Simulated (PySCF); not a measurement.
# NClO (nitrosyl chloride): TPSS/cc-pVTZ

What is the vertical ionisation energy of NClO (nitrosyl chloride) at TPSS/cc-pVTZ? 

The results are computed with PySCF 2.14.0.

1 further run of the same task is left out (set aside as unsound or not needed).

**Experimental background.**

Nitrosyl chloride is a bent triatomic molecule in which nitrogen is the central atom, bonded to oxygen and to chlorine. The properties below refer to the gas and are compiled values from reference works.

The Cl–N–O angle is 113.3° in the r0 structure, which is an effective geometry for the ground vibrational level [6]. The rotational constants of that level are A0 = 2.849 cm⁻¹, B0 = 0.191 cm⁻¹ and C0 = 0.179 cm⁻¹ [6]. Since B0 and C0 differ by only 0.012 cm⁻¹ while A0 is some fifteen times larger, the molecule is a near-prolate asymmetric top. Its total dipole moment is 1.9 D [5], and its first ionisation energy is 10.87 ± 0.01 eV [4].

The enthalpy of formation of the gas from the elements is 51.71 kJ/mol at 298.15 K [1]; a second work lists the standard value as 51.7 kJ/mol [3]. For the ideal gas at 0 K it is 12.83 ± 0.2 kcal/mol [2], or about 54 kJ/mol. The difference of about 2 kJ/mol between the two temperatures is in line with the heat contents involved, as the elements together take up slightly more heat on warming than the compound does. Zero-point motion makes the 0 K enthalpy higher, by roughly 0.7 kcal/mol, than the static energy difference between the molecule and its elements.

Sources

[1] a printed reference work, on standard thermodynamic data of inorganic substances
[2] a printed reference work, on enthalpies of formation of small gas molecules
[3] a printed reference work, on standard thermodynamic properties of inorganic substances
[4] a printed reference work, on gas-phase ionization energies and ion thermochemistry of chlorine compounds
[5] a printed reference work, on dielectric and surface properties of inorganic substances
[6] a printed reference work, on rotational constants and geometry of small molecules

The runs below aren't set against these values.

### Step 1. The molecule

NClO: 3 atoms, total charge 0, spin state singlet. SMILES: `O=NCl`. The shape is that of a GFN2-xTB optimisation.

Bond lengths: O1–N2 1.163 Å, N2–Cl3 1.793 Å. Angles: O1–N2–Cl3 115.6°.

### Step 2. A single-point energy at TPSS/cc-pVTZ

File job.py:

```python
from pyscf import gto, dft

mol = gto.M(
    atom='''
O        0.995450      -0.326040       0.512650
N        0.005860      -0.551390      -0.056070
Cl      -1.001310       0.877440      -0.456580
''',
    verbose=4,
    max_memory=1860,
    basis='cc-pvtz',
)

mf = dft.RKS(mol, xc='tpss')
mf.grids.level = 5
mf.conv_tol = 1e-10
mf.kernel()
if not mf.converged:
    mf = mf.newton().run(mf.mo_coeff, mf.mo_occ)

energy = mf.e_tot
print('Final energy', energy)
```

Started as:

```
$ OMP_NUM_THREADS=1 python job.py
```

Output:

```text
PySCF version 2.14.0

[INPUT] num. atoms = 3
[INPUT] num. electrons = 32
[INPUT] charge = 0
[INPUT] spin (= nelec alpha-beta = 2S) = 0
[INPUT] symmetry False subgroup None
[INPUT] Mole.unit = angstrom
[INPUT] Symbol           X                Y                Z      unit          X                Y                Z       unit  Magmom
[INPUT]  1 O      0.995450000000  -0.326040000000   0.512650000000 AA    1.881127870698  -0.616126305653   0.968768097758 Bohr   0.0
[INPUT]  2 N      0.005860000000  -0.551390000000  -0.056070000000 AA    0.011073795090  -1.041976087824  -0.105956943804 Bohr   0.0
[INPUT]  3 Cl    -1.001310000000   0.877440000000  -0.456580000000 AA   -1.892201665788   1.658121290738  -0.862811153954 Bohr   0.0

nuclear repulsion = 89.0885641129567
number of shells = 27
number of NR pGTOs = 143
number of NR cGTOs = 94
basis = cc-pvtz
ecp = {}

******** <class 'pyscf.dft.rks.RKS'> ********
method = RKS
initial guess = minao
damping factor = 0
level_shift factor = 0
DIIS = <class 'pyscf.scf.diis.CDIIS'>
diis_start_cycle = 1
diis_space = 8
diis_damp = 0
SCF conv_tol = 1e-10
SCF conv_tol_grad = None
SCF max_cycles = 50
direct_scf = True
direct_scf_tol = 1e-13
XC library pyscf.dft.libxc version 7.0.0
    S. Lehtola, C. Steigemann, M. J.T. Oliveira, and M. A.L. Marques.,  SoftwareX 7, 1–5 (2018)
XC functionals = tpss
    J. Tao, J. P. Perdew, V. N. Staroverov, and G. E. Scuseria.,  Phys. Rev. Lett. 91, 146401 (2003)
    J. Tao, J. P. Perdew, V. N. Staroverov, and G. E. Scuseria.,  Phys. Rev. Lett. 91, 146401 (2003)
radial grids:
    Treutler-Ahlrichs [JCP 102, 346 (1995); DOI:10.1063/1.469408] (M4) radial grids

becke partition: Becke, JCP 88, 2547 (1988); DOI:10.1063/1.454033
pruning grids: <function nwchem_prune>
grids dens level: 5
symmetrized grids: False
atomic radii adjust function: <function treutler_atomic_radii_adjust>
small_rho_cutoff = 0
Set gradient conv threshold to 1e-05
Initial guess from minao.
tot grids = 128144
init E= -590.558172196161
  HOMO = -0.271289831529925  LUMO = -0.140993999222577  gap/eV = 3.54553
cycle= 1 E= -590.093052204655  delta_E= 0.465  |g|= 0.767  |ddm|=  1.7
  HOMO = -0.233999162912344  LUMO = -0.183377792826024  gap/eV = 1.37748
cycle= 2 E= -589.295673975103  delta_E= 0.797  |g|= 2.24  |ddm|= 1.16
  HOMO = -0.255026938528852  LUMO = -0.170825306998982  gap/eV = 2.29124
cycle= 3 E= -590.166589386532  delta_E= -0.871  |g|= 0.362  |ddm|= 0.928
  HOMO = -0.249888509632543  LUMO = -0.145380443491675  gap/eV = 2.84381
cycle= 4 E= -590.184868738988  delta_E= -0.0183  |g|= 0.274  |ddm|= 0.505
  HOMO = -0.262248104533519  LUMO = -0.165893359707738  gap/eV = 2.62195
cycle= 5 E= -590.20424996351  delta_E= -0.0194  |g|= 0.0201  |ddm|= 0.23
  HOMO = -0.259028177660522  LUMO = -0.162723627056767  gap/eV = 2.62058
cycle= 6 E= -590.204333413222  delta_E= -8.34e-05  |g|= 0.00584  |ddm|= 0.0181
  HOMO = -0.259577630090421  LUMO = -0.163319934374529  gap/eV = 2.61931
cycle= 7 E= -590.204341580916  delta_E= -8.17e-06  |g|= 0.00135  |ddm|= 0.00501
  HOMO = -0.259605425310808  LUMO = -0.163324765505443  gap/eV = 2.61993
cycle= 8 E= -590.204342013221  delta_E= -4.32e-07  |g|= 0.000319  |ddm|= 0.00101
  HOMO = -0.259591382988718  LUMO = -0.163304769032795  gap/eV = 2.62009
cycle= 9 E= -590.204342035992  delta_E= -2.28e-08  |g|= 5.67e-05  |ddm|= 0.000213
  HOMO = -0.259587826013803  LUMO = -0.163299693404104  gap/eV = 2.62013
cycle= 10 E= -590.204342037027  delta_E= -1.04e-09  |g|= 9.78e-06  |ddm|= 5.48e-05
  HOMO = -0.25958844139112  LUMO = -0.163300030762976  gap/eV = 2.62014
cycle= 11 E= -590.204342037043  delta_E= -1.61e-11  |g|= 3.9e-06  |ddm|= 8.85e-06
  HOMO = -0.259588644481987  LUMO = -0.163300805297892  gap/eV = 2.62013
Extra cycle  E= -590.204342036985  delta_E= 5.84e-11  |g|= 1.51e-05  |ddm|= 1.65e-05
converged SCF energy = -590.204342036985
Final energy -590.2043420369846
```

Run time: 20 s. Hardware: 1 thread of Arm Neoverse V2, shared host; peak memory 0.48 GiB.

### Step 3. The doublet cation at the same level

File job.py:

```python
from pyscf import gto, dft

mol = gto.M(
    atom='''
O    0.995450  -0.326040   0.512650
N    0.005860  -0.551390  -0.056070
Cl  -1.001310   0.877440  -0.456580
''',
    spin=1,
    max_memory=1860,
    verbose=3,
    basis='cc-pvtz',
    charge=1,
)

mf = dft.UKS(mol, xc='tpss')
mf.grids.level = 5
mf.conv_tol = 1e-10
mf.kernel()
if not mf.converged:
    mf = mf.newton().run(mf.mo_coeff, mf.mo_occ)

e_tot = mf.e_tot
print(f'total energy: {e_tot:.8f} hartree')
```

Started as:

```
$ OMP_NUM_THREADS=1 python job.py
```

Output:

```text
converged SCF energy = -589.799585142203  <S^2> = 0.75828704  2S+1 = 2.0082699
total energy: -589.79958514 hartree
```

Wall time 48 s (1 thread of Arm Neoverse V2, shared host); peak memory 0.51 GiB.

### Step 4. What came out

At TPSS/cc-pVTZ:

```
                                          quantity          value
                        singlet NClO: total energy  -590.20434 Eh
                       singlet NClO: dipole moment         0.52 D
                         singlet NClO: HOMO energy       -7.06 eV
                         singlet NClO: LUMO energy       -4.44 eV
                       singlet NClO: HOMO–LUMO gap        2.62 eV
                      doublet cation: total energy  -589.79959 Eh
doublet cation: HOMO energy (highest over α and β)      -16.12 eV
 doublet cation: LUMO energy (lowest over α and β)      -14.97 eV
                              doublet cation: ⟨S²⟩          0.758
vertical ionisation energy (to the doublet cation)      11.014 eV
```

**Reading.** Removing an electron at fixed nuclei costs 11.01 eV (1063 kJ/mol). The negative HOMO energy of the first species, 7.06 eV, lies 3.95 eV below that difference. Mulliken charges (doublet cation) run from +0.24 on O1 to +0.44 on Cl3.
